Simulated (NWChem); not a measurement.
# BH (SMILES [BH]): PBE-D3(0)/6-31G(d,p) (Cartesian functions, SMD nitromethane)

Aim: the energy change on altering one bond length of BH at PBE-D3(0)/6-31G** (Cartesian functions, SMD nitromethane), from 2 runs. 

The results are computed with NWChem 7.3.0.

3 further runs of the same task are left out: 3 that didn't finish.

**What is known from experiment.**

The sharpest test is rotational. For ¹¹BH in its ground state, X¹Σ⁺ (v=0), the J=1–0 transition lies at 708309.211 MHz with hyperfine structure removed, uncertain by 9 kHz [5]. It was measured by millimetre-wave spectroscopy with fluorescence detection, in a supersonic beam made by photodissociating diborane in argon [5]. The frequency is close to 2B₀, not B₀ itself.

The same work gives ground-state ¹¹B constants: a quadrupole coupling eq₀Q of −6.43 ± 0.05 MHz and a nuclear spin-rotation constant of 0.410 ± 0.005 MHz [5]. Both test a calculation to about 1%.

Constants for the excited A¹Π (v=0) state come from fitting six components to the optical R(0) line [5] and are much coarser. The ¹¹B quadrupole couplings are eq₀Q = 30 ± 6 MHz and eq₂Q = −27 ± 6 MHz [5], good only for a rough comparison, and the sign and size of eq₂Q depend on the convention used to define it. The nuclear spin–electron orbital constants are 108 ± 11 MHz for ¹¹B and 36 ± 5 MHz for ¹H [5].

Reference works give a bond length of 1.232 Å [4] or 1.233 Å [6], and a harmonic frequency ωₑ of 2366.9 cm⁻¹ [4]. The latter compares directly with a computed harmonic frequency, not with an observed fundamental.

The compiled thermochemistry is looser. The standard enthalpy of formation of the gas is given as 443 ± 8 kJ/mol [1]; an older figure is 449.61 kJ/mol at 298 K [2, 3], with 446.4 kJ/mol at 0 K [3]. The older 298 K figure falls within the uncertainty of the first, so these values cannot separate methods that differ by a few kJ/mol.

The compiled bond enthalpy at 298 K is 79 ± 1 kcal/mol [7], and the atomization energy is 79.1 kcal/mol [8]. Both are old and appear low, since later work gives about 82 kcal/mol.

Zero-point motion, absent from a static calculation, lowers the dissociation energy by roughly 3 kcal/mol and the rotational frequency by roughly 2%.

Sources

[1] a printed reference work, on thermochemical and electrochemical data tables
[2] a printed reference work, on thermochemical data of aluminium and boron compounds
[3] a printed reference work, on gas-phase heats of formation of small molecules
[4] a printed reference work, on ab initio calculations of small molecule properties
[5] "Vibrational branching ratios and hyperfine structure of $^{11}$BH and its suitability for laser cooling" (2014, arXiv:1404.6174)
[6] a printed reference work, on bond force constants and lengths of diatomic molecules
[7] a printed reference work, on ionic radii and diatomic bond strengths tables
[8] a printed reference work, on bond energies and atomization of binary compounds

This is context; the session makes no direct comparison.

## Step 1: The molecule

BH: 2 atoms, total charge 0, spin state singlet. As SMILES, `[BH]`. Geometry: the measured bond length.

Bond lengths: B1–H2 1.232 Å.

## Step 2: Energy and gradient at PBE-D3(0)/6-31G(d,p) (Cartesian functions, SMD nitromethane)

Contents of job.nw:

```
START job
memory 2200 mb

GEOMETRY units angstrom noautosym nocenter noautoz
   B     0.000000    0.000000    0.000000
   H     0.000000    0.000000    1.232400
END

BASIS "ao basis" cartesian
   * library 6-31G**
END

COSMO
   do_cosmo_smd true
   solvent ch3no2
END

DFT
   xc xpbe96 cpbe96
   disp vdw 3
   grid medium
   mulliken
   print low
END

TASK dft gradient
```

On the command line:

```bash
$ nwchem job.nw > job.out
```

The log of the run:

```text
[...]
 d= 0,ls=0.0,diis     1    -25.2139003063 -2.74D+01  2.57D-02  9.44D-02     0.1
[...]
 d= 0,ls=0.0,diis     5    -25.2330479486 -1.37D-07  9.11D-06  1.09D-08     0.3
         Total DFT energy =      -25.233047948559
      One electron energy =      -37.268208072108
           Coulomb energy =       14.139378476579
    Exchange-Corr. energy =       -4.242569147182
 Nuclear repulsion energy =        2.146937881368
    Dispersion correction =       -0.000000555229
[...]
      Total Density - Mulliken Population Analysis
     ---------------------------------------------
    Atom       Charge   Shell Charges
 -----------   ------   -------------------------------------------------------
    1 B    5     4.97   1.99  0.71  0.74  1.13  0.38  0.02
    2 H    1     1.03   0.52  0.50  0.01
[...]
                         DFT ENERGY GRADIENTS
    atom               coordinates                        gradient
                 x          y          z           x          y          z
   1 B       0.000000   0.000000   0.000000   -0.000000  -0.000000   0.004826
   2 H       0.000000   0.000000   2.328898    0.000000   0.000000  -0.004826
 Task  times  cpu:        0.3s     wall:        0.3s
 Total times  cpu:        0.4s     wall:        0.4s
```

It took 0.86 s on 1 thread of AMD EPYC 9R45 (Zen 5), shared host; peak memory 0.11 GiB.

## Step 3: The distorted shape

Contents of bh.nw:

```
echo
START bh
TITLE "borane(1)"
memory 2200 mb
GEOMETRY units angstrom noautosym nocenter noautoz
 B     -0.006844     0.000228     0.006868
 H     -0.014396     0.028741     1.259715
END
BASIS cartesian
 * library 6-31G**
END
COSMO
 do_cosmo_smd true
 solvent ch3no2
END
DFT
 xc xpbe96 cpbe96
 disp vdw 3
 grid medium
 mulliken
END
TASK dft gradient
```

On the command line:

```bash
$ nwchem bh.nw > bh.out
```

The log of the run:

```text
[...]
          Wavefunction type:  closed shell.
          No. of atoms     :     2
          No. of electrons :     6
[...]
          Charge           :     0
          Spin multiplicity:     1
[...]
          AO basis - number of functions:    20
[...]
              XC Information
              --------------
          PerdewBurkeErnzerhof Exchange Functional  1.000
            Perdew 1991 LDA Correlation Functional  1.000 local
           PerdewBurkeErnz. Correlation Functional  1.000 non-local
[...]
 d= 0,ls=0.0,diis     1    -25.2137352301 -2.73D+01  2.67D-02  9.53D-02     0.1
[...]
 d= 0,ls=0.0,diis     5    -25.2330890819 -1.51D-07  8.80D-06  9.93D-09     0.3
         Total DFT energy =      -25.233089081862
      One electron energy =      -37.201315102086
           Coulomb energy =       14.102439889807
    Exchange-Corr. energy =       -4.237118687752
 Nuclear repulsion energy =        2.111313878586
    Dispersion correction =       -0.000000636894
[...]
      Total Density - Mulliken Population Analysis
     ---------------------------------------------
    Atom       Charge   Shell Charges
 -----------   ------   -------------------------------------------------------
    1 B    5     4.97   1.99  0.71  0.73  1.14  0.38  0.02
    2 H    1     1.03   0.52  0.51  0.00
[...]
  wavefunction    = closed shell
                         DFT ENERGY GRADIENTS
    atom               coordinates                        gradient
                 x          y          z           x          y          z
   1 B      -0.012933   0.000431   0.012979    0.000017  -0.000064  -0.002592
   2 H      -0.027204   0.054313   2.380516   -0.000017   0.000064   0.002592
[...]
```

It took 0.86 s on 1 thread of AMD EPYC 9R45 (Zen 5), shared host; peak memory 0.11 GiB.

## Step 4: Summary of results

At PBE-D3(0)/6-31G** (Cartesian functions, SMD nitromethane):

| quantity | value |
| --- | --- |
| first shape: total energy | -25.23305 Eh |
| first shape: dispersion energy | 0.00 kJ/mol |
| first shape: solvent term in the energy | -11.5 kJ/mol |
| first shape: largest force on an atom | 0.248 eV/Å |
| distorted shape: total energy | -25.23309 Eh |
| distorted shape: dipole moment | 1.73 D |
| distorted shape: HOMO energy | -5.30 eV |
| distorted shape: LUMO energy | -2.92 eV |
| distorted shape: HOMO–LUMO gap | 2.38 eV |
| distorted shape: dispersion energy | 0.00 kJ/mol |
| distorted shape: solvent term in the energy | -10.8 kJ/mol |
| distorted shape: largest force on an atom | 0.133 eV/Å |
| energy change with the B1–H2 bond stretched from 1.232 to 1.253 Å | -0.001 eV |

What this shows: With the B1–H2 bond stretched from 1.232 to 1.253 Å the energy falls by 0.00 eV (0.1 kJ/mol). The first shape isn't relaxed at this level, so the change isn't measured from a minimum.
